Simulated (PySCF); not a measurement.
# r2SCAN/def2-TZVP run of GeH3Cl (chlorogermane)

Aim: the energy change on altering one bond length of GeH3Cl (chlorogermane) at r2SCAN/def2-TZVP, from 2 runs. Input form: a Python script.

Program for the calculation: PySCF 2.14.0.

2 further runs of the same task are left out: 2 set aside as unsound or not needed.

**What is known from experiment.**

The values here refer to the free GeH₃Cl molecule, a symmetric top of C₃ᵥ symmetry, and all are compiled values from reference works. The Ge–Cl bond length is 2.150 Å, from infrared and microwave spectroscopy of the gas [3]. The total electric dipole moment in the gas phase is 2.13 ± 0.02 D [2].

Vibrational spectroscopy of the gas gives all six fundamentals, three of species a₁ and three doubly degenerate ones of species e. The Ge–H stretches lie at 2121 cm⁻¹ (ν₁, a₁) and 2129.1 cm⁻¹ (ν₄, e) [1]. The GeH₃ deformations follow at 848 cm⁻¹ (ν₂, a₁) and 874.7 cm⁻¹ (ν₅, e), and the GeH₃ rock at 603.9 cm⁻¹ (ν₆, e) [1]. The lowest fundamental, mainly the Ge–Cl stretch, is at 423 cm⁻¹ (ν₃, a₁) [1]. The two Ge–H stretches are thus only about 8 cm⁻¹ apart, with the degenerate one higher, while the two deformations differ by about 27 cm⁻¹ in the same order.

These are observed fundamentals, and anharmonicity places the two Ge–H stretches some tens of cm⁻¹ below the corresponding harmonic frequencies, with much smaller effects expected for the Ge–Cl stretch. The compiled values suit a general check of a calculation better than a fine test.

Sources

[1] a printed reference work, on vibrational frequencies of small polyatomic molecules
[2] a printed reference work, on gas-phase electric dipole moments of inorganic molecules
[3] a printed reference work, on gas-phase molecular structures, bond lengths and angles

This is context; the session makes no direct comparison.

**1. The structure to begin with**

GeH3Cl: 5 atoms, total charge 0, spin state singlet. SMILES: `[Cl][GeH3]`. Geometry: relaxed at PBE0-D4/def2-TZVP.

Bond lengths: Cl1–Ge2 2.155 Å, Ge2–H3 1.532 Å, Ge2–H4 1.532 Å, Ge2–H5 1.532 Å. Angles: Cl1–Ge2–H3 107.1°, Cl1–Ge2–H4 107.1°, Cl1–Ge2–H5 107.1°, H3–Ge2–H4 111.7°, H3–Ge2–H5 111.7°, H4–Ge2–H5 111.7°.

**2. The energy at r2SCAN/def2-TZVP**

job.py

```python
from pyscf import gto, dft

mol = gto.M(
    atom='''
Cl    -3.544748    -0.047432     1.211881
Ge     0.305758    -0.026267    -0.114517
H      0.303112     1.240038    -2.717615
H      1.169740    -2.784889    -0.265695
H      1.860435     1.479467     1.807901
''',
    unit='bohr',
    verbose=3,
    basis='def2-tzvp',
    max_memory=1860,
)

mf = dft.RKS(mol)
mf.xc = 'r2scan'
mf.conv_tol = 1e-10
mf.grids.level = 5
mf.kernel()
if not mf.converged:
    mf = mf.newton().run(mf.mo_coeff, mf.mo_occ)

energy = mf.e_tot
print('E(%s) = %.9f' % ('R2SCAN', energy))
```

On the command line:

```bash
$ OMP_NUM_THREADS=1 python job.py
```

Standard output:

```text
converged SCF energy = -2539.00797686281
E(R2SCAN) = -2539.007976863
```

Wall time 25 s (1 thread of Intel Xeon at 2.70GHz, shared host); peak memory 0.55 GiB.

**3. The distorted shape at the same level**

run.py

```python
from pyscf import gto, dft

mol = gto.Mole()
mol.atom = '''
Cl    -2.863033    -0.981253    -0.579451
Ge    -0.825433    -0.970053    -1.281351
H     -0.826833    -0.299953    -2.658851
H     -0.368233    -2.429853    -1.361351
H      0.984500     0.782900     0.956700
'''
mol.max_memory = 1860
mol.verbose = 4
mol.spin = 0
mol.basis = 'def2-tzvp'
mol.build()

calc0 = dft.RKS(mol, xc='r2scan')
calc0.grids.level = 5
calc0.conv_tol = 1e-10
calc0.kernel()
if not calc0.converged:
    calc0 = calc0.newton().run(calc0.mo_coeff, calc0.mo_occ)

e_final = calc0.e_tot
print('E = %.10f Eh' % e_final)
```

On the command line:

```bash
$ OMP_NUM_THREADS=1 python run.py
```

Standard output:

```text
PySCF version 2.14.0

[... 96 lines left out ...]
SCF not converged.
SCF energy = -2538.85251557414
[... 25 lines left out ...]
becke partition: Becke, JCP 88, 2547 (1988); DOI:10.1063/1.454033
pruning grids: <function nwchem_prune>
grids dens level: 5
symmetrized grids: False
atomic radii adjust function: <function treutler_atomic_radii_adjust>
small_rho_cutoff = 0
******** <class 'pyscf.dft.rks.RKS'> Newton solver flags ********
SCF tol = 1e-10
conv_tol_grad = None
max. SCF cycles = 50
direct_scf = True
direct_scf_tol = 1e-13
max_cycle_inner = 12
max_stepsize = 0.05
ah_start_tol = 1e+09
ah_level_shift = 0
ah_conv_tol = 1e-12
ah_lindep = 1e-14
ah_start_cycle = 1
ah_max_cycle = 40
ah_grad_trust_region = 2.5
kf_interval = 4
kf_trust_region = 5
canonicalization = True
Set conv_tol_grad to 1e-05
  HOMO = -0.227045995320462  LUMO = -0.181334451523721  gap/eV = 1.24387
Initial guess E= -2538.85251557414  |g|= 6.46854e-05
macro= 0  E= -2538.85251557737  delta_E= -3.22962e-09  |g|= 6.46854e-05  1 KF 4 JK
macro= 1  E= -2538.85251557736  delta_E= 4.09273e-12  |g|= 2.9342e-06  1 KF 2 JK
Canonicalize SCF orbitals
macro X = 2  E=-2538.85251557736  |g|= 2.9342e-06  total 3 KF 9 JK
converged SCF energy = -2538.85251557736
E = -2538.8525155774 Eh
```

Run time: 71 s. Hardware: 1 thread of Intel Xeon at 2.70GHz, shared host; peak memory 0.75 GiB.

**4. What came out**

Level: r2SCAN/def2-TZVP.

| quantity | value |
| --- | --- |
| first shape: total energy | -2539.00798 Eh |
| first shape: dipole moment | 1.94 D |
| first shape: HOMO energy | -7.75 eV |
| first shape: LUMO energy | -0.87 eV |
| first shape: HOMO–LUMO gap | 6.89 eV |
| distorted shape: total energy | -2538.85252 Eh |
| distorted shape: dipole moment | 2.40 D |
| distorted shape: HOMO energy | -6.18 eV |
| distorted shape: LUMO energy | -4.93 eV |
| distorted shape: HOMO–LUMO gap | 1.24 eV |
| energy change with the Ge2–H5 bond stretched from 1.532 to 3.370 Å | 4.230 eV |

In words: One bond (distorted shape) is far stretched, which a spin-restricted single reference describes badly; a broken-symmetry solution may lie lower. With the Ge2–H5 bond stretched from 1.532 to 3.370 Å the energy rises by 4.23 eV (98 kcal/mol). The first shape isn't relaxed at this level, so the change isn't measured from a minimum. A restricted reference can't describe the breaking bond well at this length.
